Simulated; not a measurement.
# Y: a relaxation

Aim: a sound relaxation of Y. The structure is shown as the input types it.

Computed with an electronic-structure code (Kohn-Sham DFT, with the functional, basis and potentials that each input names (as first typed), unless a step's input says otherwise).

1 further run of the same task is left out (set aside as unsound or not needed).

**Experimental background.**

The stable form of yttrium under ordinary conditions is the hcp α phase. Its hexagonal cell is given in a reference work as a = 3.65 Å and c = 5.73 Å [3]. A measurement on yttrium foil by EXAFS at the Y K-edge gives a first-shell Y–Y distance of 3.61 ± 0.01 Å, fitted as one shell of 12 neighbours [7]. In the hcp cell these are six neighbours at the distance a and six slightly closer ones, so the fitted distance is an average over the two sets and agrees with the cell.

The energy needed to separate the crystal into atoms comes from reference works. One gives 100.49 kcal/mol at 0 K and 100.7 kcal/mol at 298.15 K [2]; the difference of about 0.2 kcal/mol reflects the larger heat content of the gas. The formation enthalpy of the atomic gas is also given as 421.3 kJ/mol [1], which matches the room-temperature value. Cohesive energies are listed as 4.37 eV/atom at 0 K, relative to neutral ground-state atoms [5], and as 100.8 kcal/mol [6]; these are the same value in different units. A static calculation leaves out the zero-point motion of the crystal, and its cohesive energy should therefore be compared with the 0 K value raised by roughly 0.02 eV/atom.

The standard entropy at 298 K is 44.4 J/(mol K) [4]. The transition from the α phase to the bcc β phase, which takes place on heating shortly below the melting point, has a compiled enthalpy of 4.99 kJ/mol [4], also given as 5.0 kJ/mol [11].

The compiled densities are 4.47 g/cm³ [10], 4.457 g/cm³ [8] and 4.478 g/cm³ [9]. The first is the usual value and agrees with the cell above; the other two are slightly off, one low and one high.

Sources

[1] a printed reference work, on standard thermodynamic data of minerals and elements
[2] a printed reference work, on thermochemical properties of yttrium and zinc compounds
[3] a printed reference work, on periodic table of element crystal structure data
[4] a printed reference work, on thermodynamic properties of rare-earth metals
[5] a printed reference work, on covalent crystals and cohesive energies of elements
[6] a printed reference work, on crystal bonding, cohesive energies and elasticity of elements
[7] "Local Environment of Sc and Y Dopant Ions in Aluminum Nitride Thin Films" (2024, doi:10.1021/acsaelm.3c01390)
[8] a printed reference work, on nodularising agents and rare earths for cast iron
[9] a printed reference work, on physical and magnetic constants of rare-earth metals
[10] a printed reference work, on physical constants of elements and simple compounds
[11] a printed reference work, on enthalpies of polymorphic transitions in elements and compounds

The runs below aren't set against these values.

**1. Starting point**

The structure is hexagonal, space group P6_3/mmc (No. 194). The conventional cell has a = 3.647 Å, b = 3.647 Å, c = 5.731 Å, α = 90.00°, β = 90.00°, γ = 120.00°. Y (site symmetry -6m2) has 12 Y at 3.56 to 3.65 Å as nearest neighbours.

Structure file:

```
CELL_PARAMETERS angstrom
3.64740 0.00000 0.00000
-1.82370 3.15874 0.00000
0.00000 0.00000 5.73060
ATOMIC_POSITIONS crystal
Y 0.33333 0.66667 0.25000
Y 0.66667 0.33333 0.75000
```

**2. The run**

Input file input.yaml:

```yaml
crystal:
  lattice:
    - [3.64740000002, 0.0, 0.0]
    - [-1.82370000001, 3.15874105778, 0.0]
    - [0.0, 0.0, 5.7306]
  atoms:
    - { symbol: "Y", position: [0.333333333333, 0.666666666667, 0.25] }
    - { symbol: "Y", position: [0.666666666667, 0.333333333333, 0.75] }
kpoints:
  mp_grid: { grid: [16, 16, 8] }
scf:
  occupations: { method: fermi_dirac, width: 0.1 }
  max_iter: 100
hamiltonian:
  xc: pbesol
  pseudopotentials: { kind: paw }
  hubbard: { sites: [{ species: "Y", l: d, u_eff: 20.0 }] }
relax:
  f_tol: 0.002
  max_steps: 80
  cell: {}
output:
  forces: true
  stress: true
  write_density: true
  write_potential: true
  elf: true
  volumetric_format: npy
```

The run is started by

```bash
$ dft run input.yaml --threads 1 --pin off --max-ram 2048MiB --backend cpu --events-out ev --progress --plain --runs-dir out
```

What happens when this is run?

This run ends as converged, with warnings (filled band counts differ across k points). That alone doesn't make the input a sound one.

In the input, hamiltonian.hubbard.sites is [{species: Y, l: d, u_eff: 20.0}]. A U of this value distorts the shell's occupations and the levels near the Fermi energy.

To check: delete hamiltonian.hubbard.sites.

Of two timed runs behind this (inputs of 2 atoms), the shorter took 8.9 s of wall time and the longer 1.8 min, on one thread of Intel Xeon 6975P-C (Granite Rapids). Of these: PBEsol relaxation, 8.9 s. The hosts were shared, so the times are rough. The program was a development build.
